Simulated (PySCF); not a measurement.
**CH₃I: electronic structure in real space**

Aim: take CH₃I and analyse its density (charges, bond critical points, surface potential), see where an electron leaves and enters and measure its response to a uniform field.

Computed with PySCF 2.14.0. Level: levels as typed in each script, gas phase, geometry from GFN2-xTB.

## 1. The starting structure

SMILES `CI`, 5 atoms, charge 0, spin multiplicity 1.

Bond lengths: C1–I2 2.143 Å, C1–H3 1.083 Å, C1–H4 1.083 Å, C1–H5 1.083 Å. Angles: I2–C1–H3 108.2°, I2–C1–H4 108.2°, I2–C1–H5 108.2°, H3–C1–H4 110.7°, H3–C1–H5 110.7°, H4–C1–H5 110.7°.

Geometry (Å):

```mol
CH3I
  3D, bonds by distance, orders not assigned

  5  4  0  0  0  0  0  0  0  0999 V2000
   -1.8155    0.0000    0.0000 C   0  0
    0.3274    0.0000    0.0000 I   0  0
   -2.1537   -0.3365    0.9718 H   0  0
   -2.1537    1.0098   -0.1945 H   0  0
   -2.1537   -0.6734   -0.7773 H   0  0
  1  2  8  0
  1  3  8  0
  1  4  8  0
  1  5  8  0
M  END
```

## 2. Density, bond paths and surface potential (B3LYP/def2-svpd)

Contents of input.py:

```python
import numpy as np
from pyscf import gto, scf, dft
from pyscf.scf import atom_ks, atom_hf
from scipy.linalg import block_diag

def solve(mol, dm0=None, hcore=None):
    mf = (dft.UKS if mol.spin else dft.RKS)(mol, xc='b3lyp')
    mf.grids.level = 3
    mf = mf.density_fit(auxbasis='def2-universal-jkfit')
    mf.conv_tol, mf.max_cycle = 1e-8, 80
    if hcore is not None:
        mf.get_hcore = lambda *args: hcore
    mf.kernel(dm0)
    if not mf.converged:
        mf = mf.newton().run(mf.mo_coeff, mf.mo_occ, max_cycle=30)
    assert mf.converged, 'SCF not converged'
    return mf

mol = gto.M(atom='''
C     -1.81554     0.00001     0.00000
I      0.32744     0.00000     0.00000
H     -2.15370    -0.33649     0.97177
H     -2.15370     1.00981    -0.19448
H     -2.15369    -0.67335    -0.77729
''', basis='def2-svpd', ecp={'I': 'def2-svpd'}, charge=0, spin=0, verbose=4)
mf = solve(mol)
mf.analyze()
# spherically averaged free atoms, for the promolecule
atom_ks.AtomSphAverageRKS.init_guess_by_vsap = lambda self, mol=None: self.init_guess_by_minao(mol)  # core potentials
atm = atom_ks.get_atm_nrks(mol, xc='b3lyp')
pro = block_diag(*[(atm[a[0]][2] * atm[a[0]][3]) @ atm[a[0]][2].T for a in mol._atom])
np.savez('result.npz', e=mf.e_tot, c=mf.mo_coeff, occ=mf.mo_occ, eps=mf.mo_energy, pro=pro, dip=mf.dip_moment(verbose=0), s2=mf.spin_square()[0])
```

Started as:

```bash
$ OMP_NUM_THREADS=1 python input.py
```

## 4. Removing and adding an electron (B3LYP/def2-svpd)

input.py, as its differences from that of step 2:

```diff
@@ -26,3 +26,12 @@
 mf = solve(mol)
-mf.analyze()
+out = dict(e0=mf.e_tot, dm0=mf.make_rdm1(), c=mf.mo_coeff, occ=mf.mo_occ, eps=mf.mo_energy)
+for name, dq, spin in [('cation', 1, 1)]:
+    ion = mol.copy().set(charge=mol.charge + dq, spin=spin).build()
+    mi = solve(ion)
+    if spin and dq > 0 and mol.nao < 130:
+        c, _, stable, _ = mi.stability(return_status=True)
+        if not stable:
+            mi = solve(ion, mi.make_rdm1(c, mi.mo_occ))
+    print(name, 'vertical energy change / eV', (mi.e_tot - mf.e_tot) * 27.211386)
+    out.update({'e_' + name: mi.e_tot, 'dm_' + name: mi.make_rdm1(), 's2_' + name: mi.spin_square()[0], 'eps_' + name: mi.mo_energy, 'occ_' + name: mi.mo_occ})
 # spherically averaged free atoms, for the promolecule
@@ -31,2 +40,2 @@
 pro = block_diag(*[(atm[a[0]][2] * atm[a[0]][3]) @ atm[a[0]][2].T for a in mol._atom])
-np.savez('result.npz', e=mf.e_tot, c=mf.mo_coeff, occ=mf.mo_occ, eps=mf.mo_energy, pro=pro, dip=mf.dip_moment(verbose=0), s2=mf.spin_square()[0])
+np.savez('result.npz', pro=pro, **out)
```

## 5. Response to an electric field (B3LYP/def2-svpd)

input.py, as its differences from that of step 4:

```diff
@@ -25,13 +25,10 @@
 ''', basis='def2-svpd', ecp={'I': 'def2-svpd'}, charge=0, spin=0, verbose=4)
+field = np.array([0.004, 0.0, 0.0])  # atomic units
+mol.set_common_orig(mol.atom_charges() @ mol.atom_coords() / mol.atom_charges().sum())
 mf = solve(mol)
-out = dict(e0=mf.e_tot, dm0=mf.make_rdm1(), c=mf.mo_coeff, occ=mf.mo_occ, eps=mf.mo_energy)
-for name, dq, spin in [('cation', 1, 1)]:
-    ion = mol.copy().set(charge=mol.charge + dq, spin=spin).build()
-    mi = solve(ion)
-    if spin and dq > 0 and mol.nao < 130:
-        c, _, stable, _ = mi.stability(return_status=True)
-        if not stable:
-            mi = solve(ion, mi.make_rdm1(c, mi.mo_occ))
-    print(name, 'vertical energy change / eV', (mi.e_tot - mf.e_tot) * 27.211386)
-    out.update({'e_' + name: mi.e_tot, 'dm_' + name: mi.make_rdm1(), 's2_' + name: mi.spin_square()[0], 'eps_' + name: mi.mo_energy, 'occ_' + name: mi.mo_occ})
+out = dict(dm0=mf.make_rdm1(), d0=mf.dip_moment(unit='AU'), e0=mf.e_tot)
+for name, sign in (('p', 1), ('m', -1)):
+    h = mf.get_hcore() + sign * np.einsum('x,xij->ij', field, mol.intor('int1e_r'))
+    mi = solve(mol, mf.make_rdm1(), h)
+    out.update({'dm' + name: mi.make_rdm1(), 'd' + name: mi.dip_moment(unit='AU'), 'e' + name: mi.e_tot})
 # spherically averaged free atoms, for the promolecule
```

(Steps that only read results are left out.)

**Question.** What will these runs give? Wanted: dipole moment; HOMO, LUMO; polarisability along the field.

As calculated:

| quantity | value |
| --- | --- |
| dipole moment (B3LYP/def2-svpd) | 1.67 D |
| HOMO, LUMO (B3LYP/def2-svpd) | -7.07, -1.22 eV |
| polarisability along the field (B3LYP/def2-svpd) | 60.3 bohr³ |

In words: At B3LYP/def2-svpd: The highest Hirshfeld charge is on H3, H4 and H5 (+0.05 e), the lowest on C1 (−0.10 e). Measured dipole moment of CH3I: 1.62 D (NIST CCCBDB Release 22 (SRD 101), experimental dipoles). This calculation gives 1.67 D (+0.05 D). The geometry is from GFN2-xTB, and vibration is left out. All values hold at the given geometry, in the gas phase.

**Sources of the measured values.**

The most precise values here come from optical frequency comb Fourier transform spectroscopy of the vapour in a multipass cell at 296 K. A fit to the ν₄ band, the degenerate asymmetric C–H stretch, places its origin at 3060.07846 ± 0.00003 cm⁻¹ [1]. The hot band ν₃+ν₄−ν₃ has its origin at 3062.04686 ± 0.00005 cm⁻¹ [1]; it starts from a molecule already excited in ν₃, the C–I stretch, and so is not a fundamental. The same fits give A = 5.144014 ± 0.000002 and B = 0.25033919 ± 0.00000003 cm⁻¹ for the v₄ = 1 state, and A = 5.147074 ± 0.000009 and B = 0.24852518 ± 0.00000002 cm⁻¹ for v₃ = v₄ = 1 [1]. These are constants of vibrationally excited states; for the ground state, a reference work gives B₀ = 0.250217 cm⁻¹ [3], and the 7501.31 MHz of another [2] is the same value in other units. The symmetric stretch ν₁ is centred at 2971 cm⁻¹ in the comb spectrum [1], against a compiled 2953.2 cm⁻¹ [3]; Fermi resonance with 2ν₅, and the way it is allowed for, may explain the difference. The other compiled fundamentals are ν₂ = 1250.8, ν₃ = 533.2, ν₅ = 1438.2 and ν₆ = 882.7 cm⁻¹, with ν₄ at 3060.3 cm⁻¹ [3].

The remaining values are taken from reference works and are not offered as fine tests. The C–H bond length is listed as 1.100 ± 0.01 Å, a dated value that is probably too long, and the C–I length as 2.140 ± 0.005 Å, both from spectroscopy [4]; another reference work gives 2.132 Å for C–I [5]. The dipole moment is given as 1.62 D [7] and, in an older value, as 1.59 D [6]. An older mean polarisability is 7.29 × 10⁻²⁴ cm³ [13]. The first ionisation energy is listed as 9.538 eV [3], and photoelectron values are 9.54 eV (vertical, e orbital) and 9.55 eV (adiabatic, to the ²E₃/₂ cation) [8]; the order of the last two is not significant at this precision. The A–X absorption continuum peaks at 38600 cm⁻¹ [3]. The C–I bond strength is 239 kJ/mol [11], or about 2.5 eV, while an old thermochemical value of 2.33 eV [3] appears too low. Relative to a static calculation without spin–orbit coupling, the C–H stretching fundamentals lie roughly 4 % below the harmonic wavenumbers, and spin–orbit coupling lowers both the first ionisation energy and the C–I dissociation energy by roughly 0.3 eV, the latter being lowered by a further 0.2 eV or so by zero-point motion. The gas-phase enthalpy of formation is 14.4 kJ/mol [10] and the proton affinity 691.7 kJ/mol [9]. The ¹²⁷I quadrupole coupling constant in the gas is −1934 MHz, and −1929 MHz in the deuterated species [12].

Sources

[1] "Line Positions and Intensities of the {\nu}$_4$ Band of Methyl Iodide Using Mid-Infrared Optical Frequency Comb Fourier Transform Spectroscopy" (2020, arXiv:2007.03718)
[2] a printed reference work, on rotational energy levels of symmetric rotor molecules
[3] a printed reference work, on electronic states and constants of methyl halide molecules
[4] a printed reference work, on bond lengths and angles of small carbon compounds
[5] a printed reference work, on hydrolysis kinetics and structure of acyl halides
[6] a printed reference work, on direct reactions of metals with organic halides
[7] a printed reference work, on permittivity and dipole moments of gases
[8] a printed reference work, on ionization energies of small gas-phase molecules
[9] a printed reference work, on gas-phase proton affinities of small molecules
[10] a printed reference work, on standard thermodynamic properties of chemical substances
[11] a printed reference work, on naming, properties and preparation of alkyl halides
[12] a printed reference work, on iodine nuclear quadrupole resonance frequencies and coupling constants
[13] a printed reference work, on dielectric and polar properties of organic molecules

NIST CCCBDB Release 22 (SRD 101), experimental dipoles reports, for the gas of CH3I: dipole moment 1.62 D.

Cost: 3 timed runs behind this (inputs of 5 atoms) took 10 to 85 s of wall time each, on one thread of Arm Neoverse N1. The hosts were shared with other jobs, which can slow a run.
